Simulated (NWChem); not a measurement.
**NO2 (nitrogen dioxide) at G-r2SCAN/MIDI! (ZORA-SO)**

What is the vertical ionisation energy of NO2 (nitrogen dioxide) at G-r2SCAN/MIDI! (ZORA-SO)? 

Program for the calculation: NWChem 7.3.0.

2 further runs of the same task are left out: 2 set aside as unsound or not needed.

**Experimental background.**

Nitrogen dioxide is a bent molecule. In the gas phase, a compiled structure gives an N–O bond length of 1.188 ± 0.005 Å and an O–N–O angle of 134.10 ± 0.25° [4].

Its compiled enthalpy of formation from the elements, for the ideal gas at 0 K, is 8.59 ± 0.2 kcal/mol [1]. At 298 K, reference works give 34.23 ± 0.5 kJ/mol [2] and 7.93 kcal/mol [3]. The second of these is about 33 kJ/mol, so the two differ by roughly 1 kJ/mol, more than the uncertainty attached to the first. The molar heat capacity of the gas at constant volume is listed as 6.9 cal/(mol K) at room temperature [8].

The first adiabatic ionisation energy is 9.586 ± 0.002 eV [6] and the electron affinity 2.273 eV [7], both compiled values. The gas-phase proton affinity is tabulated as 591.0 kJ/mol [5]. For the oxygen 1s level, a compilation of gas-phase photoelectron data gives a binding energy of 541.3 eV [11].

The permanent electric dipole moment is listed as 0.316 × 10⁻¹⁸ esu cm, and the mean polarisability volume as 30.2 × 10⁻²⁵ cm³ [9].

In the near infrared, the ν₁+3ν₃ combination band of the main isotopologue, ¹⁶O¹⁴N¹⁶O, is centred at 5984.7 cm⁻¹, a value quoted from earlier work [10]. The same band of ¹⁸O¹⁴N¹⁸O was first observed at 5854 cm⁻¹, with a Fourier-transform spectrometer coupled to an optical cavity that lengthens the absorption path [10]. That measurement was made at room temperature on a gas mixture at a total pressure of 8.2 mbar, prepared by oxygen exchange between NO₂ and H₂¹⁸O [10]. Replacing both oxygen atoms thus lowers the band centre by about 131 cm⁻¹. Because of anharmonicity, both centres lie below the corresponding sums of harmonic wavenumbers.

Sources

[1] a printed reference work, on enthalpies of formation of small gas molecules
[2] a printed reference work, on thermodynamic properties of minerals and nitrogen compounds
[3] a printed reference work, on thermochemical properties of nickel, niobium and nitrogen compounds
[4] a printed reference work, on bond lengths and angles of inorganic molecules
[5] a printed reference work, on gas-phase proton affinities and ionisation energies
[6] a printed reference work, on ionisation energies of gas-phase atoms and small molecules
[7] a printed reference work, on electron affinities and ionization of atoms and molecules
[8] a printed reference work, on kinetic theory and specific heats of gases
[9] a printed reference work, on physical properties of adsorbate gases and vapors
[10] "Experimental observation of the ν1+3ν3 combination bands of 16O14N18O and 18O14N18O in the near infrared spectral region" (2024, doi:10.1016/j.heliyon.2024.e24853)
[11] a printed reference work, on core-level binding energies from photoelectron spectroscopy

This is context; the session makes no direct comparison.

## 1. The structure to begin with

The species is NO2 (3 atoms), meant as a doublet with charge 0. As SMILES, `[O]N=O`. Geometry: relaxed at GFN2-xTB.

Bond lengths: O1–N2 1.181 Å, N2–O3 1.181 Å. Angles: O1–N2–O3 137.9°.

## 2. The energy at G-r2SCAN/MIDI! (ZORA-SO)

geom.nw reads:

```
start geom
title "NO2 energy"
memory 2200 mb

geometry units angstrom
  zmatrix
    O
    N 1 1.180866
    O 2 1.180524 1 137.86306
  end
end

basis spherical bse
  * library "MIDI!"
end

relativistic
  zora on
end

dft
  xc r2scan
  mult 2
  grid coarse
  iterations 100
end

task sodft
```

Run with:

```bash
$ nwchem geom.nw > geom.out
```

Output:

```text
[...]
 Group name             C2v
[...]
          Wavefunction type:  spin polarized.
          No. of atoms     :     3
          No. of electrons :    23
[...]
          Charge           :     0
          Spin multiplicity:     2
[...]
          AO basis - number of functions:    42
[...]
              XC Information
              --------------
                      r^2SCAN Method XC Functional
               r^2SCAN metaGGA Exchange Functional  1.000
                     r^2SCAN Correlation Potential  1.000
[...]
 d= 0,ls=0.0,diis     1   -203.8857359573 -2.69D+02  1.57D-02  7.02D-01     1.5
[...]
 d= 0,ls=0.0,diis     7   -204.0250215779 -7.37D-08  8.16D-07  7.26D-09     2.3
[...]
      One electron energy =     -408.831892564954
           Coulomb energy =      162.986311916040
    Exchange-Corr. energy =      -23.746422552578
 Nuclear repulsion energy =       65.566981621835
       Scaling correction =        0.074846633974
[...]
      <S2> =      0.7527 (Exact =     0.7500)
[...]
```

It took 3.3 s on 1 thread of Intel Xeon Platinum 8375C at 2.90GHz (Ice Lake), shared host; peak memory 0.11 GiB.

## 3. The singlet cation

no2.nw reads:

```
start no2
title "NO2"
memory total 2200 mb
charge 1
geometry units angstrom noautosym nocenter noautoz
O      0.201690    -1.092400    -0.004860
N     -0.247880    -0.008390    -0.136210
O      0.046180     1.100790     0.141070
end
basis spherical bse
O library "MIDI!"
N library "MIDI!"
end
relativistic
zora on
end
dft
xc r2scan
grid coarse
iterations 150
end
task sodft
```

Run with:

```bash
$ nwchem no2.nw > no2.out
```

Output:

```text
[...]
          Wavefunction type:  closed shell.
          No. of atoms     :     3
          No. of electrons :    22
[...]
          Charge           :     1
          Spin multiplicity:     1
[...]
          AO basis - number of functions:    42
[...]
              XC Information
              --------------
                      r^2SCAN Method XC Functional
               r^2SCAN metaGGA Exchange Functional  1.000
                     r^2SCAN Correlation Potential  1.000
[...]
 d= 0,ls=0.0,diis     1   -203.4475077281 -2.69D+02  2.01D-02  9.91D-01     1.4
[...]
 d= 0,ls=0.0,diis     7   -203.6342411649 -1.66D-07  2.40D-06  8.88D-08     2.3
[...]
      One electron energy =     -399.517252917787
           Coulomb energy =      153.514352172632
    Exchange-Corr. energy =      -23.198346424461
 Nuclear repulsion energy =       65.567005985045
       Scaling correction =        0.077204304463
[...]
      <S2> =      0.0000 (Exact =     0.0000)
[...]
```

Run time: 3.3 s. Hardware: 1 thread of Intel Xeon Platinum 8375C at 2.90GHz (Ice Lake), shared host; peak memory 0.11 GiB.

## 4. Outcome

Level: G-r2SCAN/MIDI! (ZORA-SO).

```
                                          quantity          value
                         doublet NO2: total energy  -204.02502 Eh
                        doublet NO2: dipole moment         0.20 D
                          doublet NO2: HOMO energy       -5.64 eV
                          doublet NO2: LUMO energy       -3.36 eV
                      singlet cation: total energy  -203.63424 Eh
                       singlet cation: HOMO energy      -19.14 eV
                       singlet cation: LUMO energy      -15.55 eV
                     singlet cation: HOMO–LUMO gap        3.59 eV
vertical ionisation energy (to the singlet cation)      10.634 eV
```

In words: Removing an electron at fixed nuclei costs 10.63 eV (1026 kJ/mol). Only the singlet of the ionised species was computed; a triplet could lie lower.
